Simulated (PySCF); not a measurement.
# CO: electronic structure in real space, part 3 of 3

Aim: take CO and localise its valence orbitals, pull one bond apart with RHF, UHF and CASSCF and compute its lowest excited states.

PySCF 2.14.0; Gaussian basis, gas phase. The steps go on from the part before.

### Step 6. Excited states (PBE0/def2-svp)

File input.py:

```python
import numpy as np
from pyscf import gto, scf, dft, tdscf
from pyscf.scf import atom_ks, atom_hf
from scipy.linalg import block_diag

def solve(mol, dm0=None, hcore=None):
    mf = (dft.UKS if mol.spin else dft.RKS)(mol, xc='pbe0')
    mf.grids.level = 3
    mf = mf.density_fit(auxbasis='def2-universal-jkfit')
    mf.conv_tol, mf.max_cycle = 1e-8, 80
    if hcore is not None:
        mf.get_hcore = lambda *args: hcore
    mf.kernel(dm0)
    if not mf.converged:
        mf = mf.newton().run(mf.mo_coeff, mf.mo_occ, max_cycle=30)
    assert mf.converged, 'SCF not converged'
    return mf

mol = gto.M(atom='''
C      0.64418     0.00000     0.00000
O     -0.48314     0.00000     0.00000
''', basis='def2-svp', charge=0, spin=0, verbose=4)
mf = solve(mol)
td = mf.TDA()
td.nstates, td.singlet, td.conv_tol = 4, True, 1e-5
td.kernel()
td.analyze()
x, y = np.array([p[0] for p in td.xy]), np.array([p[1] + 0 * p[0] for p in td.xy])
f, mu = td.oscillator_strength(), td.transition_dipole()
nto = [td.get_nto(state=i + 1, verbose=4) for i in range(len(td.e))]
# spherically averaged free atoms, for the promolecule
atm = atom_ks.get_atm_nrks(mol, xc='pbe0')
pro = block_diag(*[(atm[a[0]][2] * atm[a[0]][3]) @ atm[a[0]][2].T for a in mol._atom])
np.savez('result.npz', e=td.e, f=f, ok=td.converged, w=[n[0] for n in nto], nto=[n[1] for n in nto], x=x, y=y, c=mf.mo_coeff, occ=mf.mo_occ, eps=mf.mo_energy, pro=pro, mu=mu)
```

Launch:

```sh
$ OMP_NUM_THREADS=1 python input.py
```

What it wrote:

```text
[ENV] PYSCF_TMPDIR <dir>
[ENV] PYSCF_MAX_MEMORY 1375
[INPUT] verbose = 4
[INPUT] num. atoms = 2
[INPUT] num. electrons = 14
[INPUT] charge = 0
[INPUT] spin (= nelec alpha-beta = 2S) = 0
[INPUT] symmetry False subgroup None
[INPUT] Mole.unit = angstrom
[INPUT] Symbol           X                Y                Z      unit          X                Y                Z       unit  Magmom
[INPUT]  1 C      0.644180000000   0.000000000000   0.000000000000 AA    1.217323774922   0.000000000000   0.000000000000 Bohr   0.0
[INPUT]  2 O     -0.483140000000   0.000000000000   0.000000000000 AA   -0.913002279822   0.000000000000   0.000000000000 Bohr   0.0

nuclear repulsion = 22.5317621652769
number of shells = 12
number of NR pGTOs = 48
number of NR cGTOs = 28
basis = def2-svp
ecp = {}

******** <class 'pyscf.df.df_jk.DFRKS'> ********
method = DFRKS
initial guess = minao
damping factor = 0
level_shift factor = 0
DIIS = <class 'pyscf.scf.diis.CDIIS'>
diis_start_cycle = 1
diis_space = 8
diis_damp = 0
SCF conv_tol = 1e-08
SCF conv_tol_grad = None
SCF max_cycles = 80
direct_scf = False
XC library pyscf.dft.libxc version 7.0.0
    S. Lehtola, C. Steigemann, M. J.T. Oliveira, and M. A.L. Marques.,  SoftwareX 7, 1–5 (2018)
XC functionals = pbe0
    C. Adamo and V. Barone.,  J. Chem. Phys. 110, 6158 (1999)
    M. Ernzerhof and G. E. Scuseria.,  J. Chem. Phys. 110, 5029 (1999)
radial grids:
    Treutler-Ahlrichs [JCP 102, 346 (1995); DOI:10.1063/1.469408] (M4) radial grids

becke partition: Becke, JCP 88, 2547 (1988); DOI:10.1063/1.454033
pruning grids: <function nwchem_prune at 0x78979ab81ee0>
grids dens level: 3
symmetrized grids: False
atomic radii adjust function: <function treutler_atomic_radii_adjust at 0x78979ab823e0>
small_rho_cutoff = 0
Set gradient conv threshold to 0.0001
Initial guess from minao.
tot grids = 28200
******** <class 'pyscf.df.df.DF'> ********
auxbasis = def2-universal-jkfit
init E= -113.226461714535
  HOMO = -0.356277659899516  LUMO = -0.052141978448954  gap/eV = 8.27595
cycle= 1 E= -113.039314265459  delta_E= 0.187  |g|= 0.544  |ddm|= 1.68
  HOMO = -0.394648281960616  LUMO = -0.00355752169623462  gap/eV = 10.64212
cycle= 2 E= -112.777865118933  delta_E= 0.261  |g|= 1.29  |ddm|= 0.954
  HOMO = -0.381187760000848  LUMO = -0.0156344326173645  gap/eV = 9.94721
cycle= 3 E= -113.095954210834  delta_E= -0.318  |g|= 0.0192  |ddm|= 0.69
  HOMO = -0.389868626921771  LUMO = -0.0196027120096835  gap/eV = 10.07545
cycle= 4 E= -113.096051049949  delta_E= -9.68e-05  |g|= 0.00631  |ddm|= 0.0331
  HOMO = -0.387391172279832  LUMO = -0.0175559480622823  gap/eV = 10.06373
cycle= 5 E= -113.096061156991  delta_E= -1.01e-05  |g|= 0.000996  |ddm|= 0.00823
  HOMO = -0.387590927898432  LUMO = -0.0177929626222829  gap/eV = 10.06272
cycle= 6 E= -113.096061349106  delta_E= -1.92e-07  |g|= 0.000129  |ddm|= 0.000748
  HOMO = -0.387586895624412  LUMO = -0.0177983597724741  gap/eV = 10.06246
cycle= 7 E= -113.096061352437  delta_E= -3.33e-09  |g|= 8.71e-06  |ddm|= 0.000105
  HOMO = -0.387588731692858  LUMO = -0.0177984629395278  gap/eV = 10.06251
Extra cycle  E= -113.096061352382  delta_E= 5.49e-11  |g|= 1.95e-05  |ddm|= 1.5e-05
converged SCF energy = -113.096061352382

******** <class 'pyscf.tdscf.rks.TDA'> for <class 'pyscf.df.df_jk.DFRKS'> ********
nstates = 4 singlet
deg_eia_thresh = 1.000e-03
wfnsym = None
conv_tol = 1e-05
eigh lindep = 1e-12
eigh level_shift = 0
eigh max_cycle = 100

Excitation energies (eV)
[ 8.78473788  8.78473788  9.9165449  10.35352614]

** Singlet excitation energies and oscillator strengths **
Excited State   1:      8.78474 eV    141.14 nm  f=0.1104
       4 -> 8         0.13155
       7 -> 8        -0.69218
Excited State   2:      8.78474 eV    141.14 nm  f=0.1104
       4 -> 9        -0.13155
       7 -> 9         0.69218
Excited State   3:      9.91654 eV    125.03 nm  f=0.0000
       5 -> 8        -0.20909
       5 -> 9        -0.45366
       6 -> 8         0.45366
       6 -> 9        -0.20909
Excited State   4:     10.35353 eV    119.75 nm  f=0.0000
       5 -> 9         0.49551
       6 -> 8         0.49551

** Transition electric dipole moments (AU) **
state          X           Y           Z        Dip. S.      Osc.
  1        -0.0000     -0.7101     -0.0945      0.5132      0.1104
  2         0.0000     -0.0945      0.7101      0.5132      0.1104
  3         0.0000      0.0000     -0.0000      0.0000      0.0000
  4         0.0000     -0.0000      0.0000      0.0000      0.0000

** Transition velocity dipole moments (imaginary part, AU) **
state          X           Y           Z        Dip. S.      Osc.
  1        -0.0000     -0.1222     -0.0163      0.0152      0.0314
  2         0.0000     -0.0163      0.1222      0.0152      0.0314
  3         0.0000      0.0000     -0.0000      0.0000      0.0000
  4        -0.0000     -0.0000      0.0000      0.0000      0.0000

** Transition magnetic dipole moments (imaginary part, AU) **
state          X           Y           Z
  1         0.0000     -0.1812      1.3615
  2         0.0000      1.3615      0.1812
  3        -0.0000     -0.0000     -0.0000
  4        -0.0000      0.0000      0.0000
State 1: 8.78474 eV  NTO largest component 0.9967859417282503
    occ-NTO: 0.981445 (MO #7)
    vir-NTO: 0.998858 (MO #8)
State 2: 8.78474 eV  NTO largest component 0.9967859417282503
    occ-NTO: 0.981445 (MO #7)
    vir-NTO: 0.998858 (MO #9)
State 3: 9.91654 eV  NTO largest component 0.5000000000000787
    occ-NTO: -0.423723 (MO #5) + 0.905792 (MO #6)
    vir-NTO: 0.999028 (MO #8)
State 4: 10.3535 eV  NTO largest component 0.49996606195618104
    occ-NTO: 0.957926 (MO #5)
    vir-NTO: 0.986409 (MO #9)
Spherically averaged atomic KS for {'C', 'O'}

******** <class 'pyscf.scf.atom_ks.AtomSphAverageRKS'> ********
method = AtomSphAverageRKS
initial guess = vsap
damping factor = 0
level_shift factor = 0
diis_start_cycle = 1
diis_space = 12
SCF conv_tol = 1e-09
SCF conv_tol_grad = None
SCF max_cycles = 50
direct_scf = True
direct_scf_tol = 1e-13
XC library pyscf.dft.libxc version 7.0.0
    S. Lehtola, C. Steigemann, M. J.T. Oliveira, and M. A.L. Marques.,  SoftwareX 7, 1–5 (2018)
XC functionals = pbe0
    C. Adamo and V. Barone.,  J. Chem. Phys. 110, 6158 (1999)
    M. Ernzerhof and G. E. Scuseria.,  J. Chem. Phys. 110, 5029 (1999)
radial grids:
    Treutler-Ahlrichs [JCP 102, 346 (1995); DOI:10.1063/1.469408] (M4) radial grids

becke partition: Becke, JCP 88, 2547 (1988); DOI:10.1063/1.454033
pruning grids: <function nwchem_prune at 0x78979ab81ee0>
grids dens level: 3
symmetrized grids: False
atomic radii adjust function: <function treutler_atomic_radii_adjust at 0x78979ab823e0>
User specified grid scheme (100, 434)
small_rho_cutoff = 0
Set gradient conv threshold to 3.16228e-05
tot grids = 24752
init E= -15.0798117051171
cycle= 1 E= -15.0954443657533  delta_E= -0.0156  |g|=    0  |ddm|= 0.565
cycle= 2 E= -15.099092120511  delta_E= -0.00365  |g|=    0  |ddm|= 0.228
cycle= 3 E= -15.1002643619831  delta_E= -0.00117  |g|=    0  |ddm|= 0.119
cycle= 4 E= -15.1004670524073  delta_E= -0.000203  |g|=    0  |ddm|= 0.0556
cycle= 5 E= -15.1005316501101  delta_E= -6.46e-05  |g|=    0  |ddm|= 0.0278
cycle= 6 E= -15.1005427804583  delta_E= -1.11e-05  |g|=    0  |ddm|= 0.013
cycle= 7 E= -15.1005463128532  delta_E= -3.53e-06  |g|=    0  |ddm|= 0.00652
cycle= 8 E= -15.1005469239476  delta_E= -6.11e-07  |g|=    0  |ddm|= 0.00305
cycle= 9 E= -15.1005471176904  delta_E= -1.94e-07  |g|=    0  |ddm|= 0.00153
cycle= 10 E= -15.1005471512414  delta_E= -3.36e-08  |g|=    0  |ddm|= 0.000715
cycle= 11 E= -15.1005471618759  delta_E= -1.06e-08  |g|=    0  |ddm|= 0.000358
cycle= 12 E= -15.1005471637179  delta_E= -1.84e-09  |g|=    0  |ddm|= 0.000168
cycle= 13 E= -15.100547164427  delta_E= -7.09e-10  |g|=    0  |ddm|= 4.96e-05
Extra cycle  E= -15.1005471644383  delta_E= -1.13e-11  |g|=    0  |ddm|= 1.31e-05
Atomic HF for atom  C  converged. SCF energy = -15.1005471644383

******** <class 'pyscf.scf.atom_ks.AtomSphAverageRKS'> ********
method = AtomSphAverageRKS
initial guess = vsap
damping factor = 0
level_shift factor = 0
diis_start_cycle = 1
diis_space = 12
SCF conv_tol = 1e-09
SCF conv_tol_grad = None
SCF max_cycles = 50
direct_scf = True
direct_scf_tol = 1e-13
XC library pyscf.dft.libxc version 7.0.0
    S. Lehtola, C. Steigemann, M. J.T. Oliveira, and M. A.L. Marques.,  SoftwareX 7, 1–5 (2018)
XC functionals = pbe0
    C. Adamo and V. Barone.,  J. Chem. Phys. 110, 6158 (1999)
    M. Ernzerhof and G. E. Scuseria.,  J. Chem. Phys. 110, 5029 (1999)
radial grids:
    Treutler-Ahlrichs [JCP 102, 346 (1995); DOI:10.1063/1.469408] (M4) radial grids

becke partition: Becke, JCP 88, 2547 (1988); DOI:10.1063/1.454033
pruning grids: <function nwchem_prune at 0x78979ab81ee0>
grids dens level: 3
symmetrized grids: False
atomic radii adjust function: <function treutler_atomic_radii_adjust at 0x78979ab823e0>
User specified grid scheme (100, 434)
small_rho_cutoff = 0
Set gradient conv threshold to 3.16228e-05
tot grids = 24752
init E= -52.2104887404774
cycle= 1 E= -52.2116820936333  delta_E= -0.00119  |g|=    0  |ddm|= 0.0977
cycle= 2 E= -52.2117113031214  delta_E= -2.92e-05  |g|=    0  |ddm|= 0.0194
cycle= 3 E= -52.2117451892844  delta_E= -3.39e-05  |g|=    0  |ddm|= 0.0111
cycle= 4 E= -52.2117457770767  delta_E= -5.88e-07  |g|=    0  |ddm|= 0.00315
cycle= 5 E= -52.211746571548  delta_E= -7.94e-07  |g|=    0  |ddm|= 0.00161
cycle= 6 E= -52.2117465799266  delta_E= -8.38e-09  |g|=    0  |ddm|= 0.000383
cycle= 7 E= -52.2117465914519  delta_E= -1.15e-08  |g|=    0  |ddm|= 0.000148
cycle= 8 E= -52.2117465913652  delta_E= 8.67e-11  |g|=    0  |ddm|= 4.1e-05
Extra cycle  E= -52.2117465914582  delta_E= -9.31e-11  |g|=    0  |ddm|= 4.05e-05
Atomic HF for atom  O  converged. SCF energy = -52.2117465914582
```

Run time: 1.7 s. Hardware: 1 thread of AMD EPYC 9R45 (Zen 5), shared host; peak memory 0.17 GiB.

The free atoms at the end serve only for the promolecule density; their printed energies are not used.

### Step 7. Post-processing

TDA singlet states:

```csv
state,energy (eV),f,leading pair's weight
S1,8.79,0.110,1.00
S2,8.79,0.110,1.00
S3,9.92,0.000,0.50
S4,10.35,0.000,0.50
```

### Step 8. Outcome

The summary covers parts 1 to 3.

| quantity | value |
| --- | --- |
| localised occupied orbitals above −45 eV (PBE/def2-svp) | 5 |
| lowest singlet excitation (PBE0/def2-svp) | 8.79 eV |

In words: All values hold at the given geometry, in the gas phase.
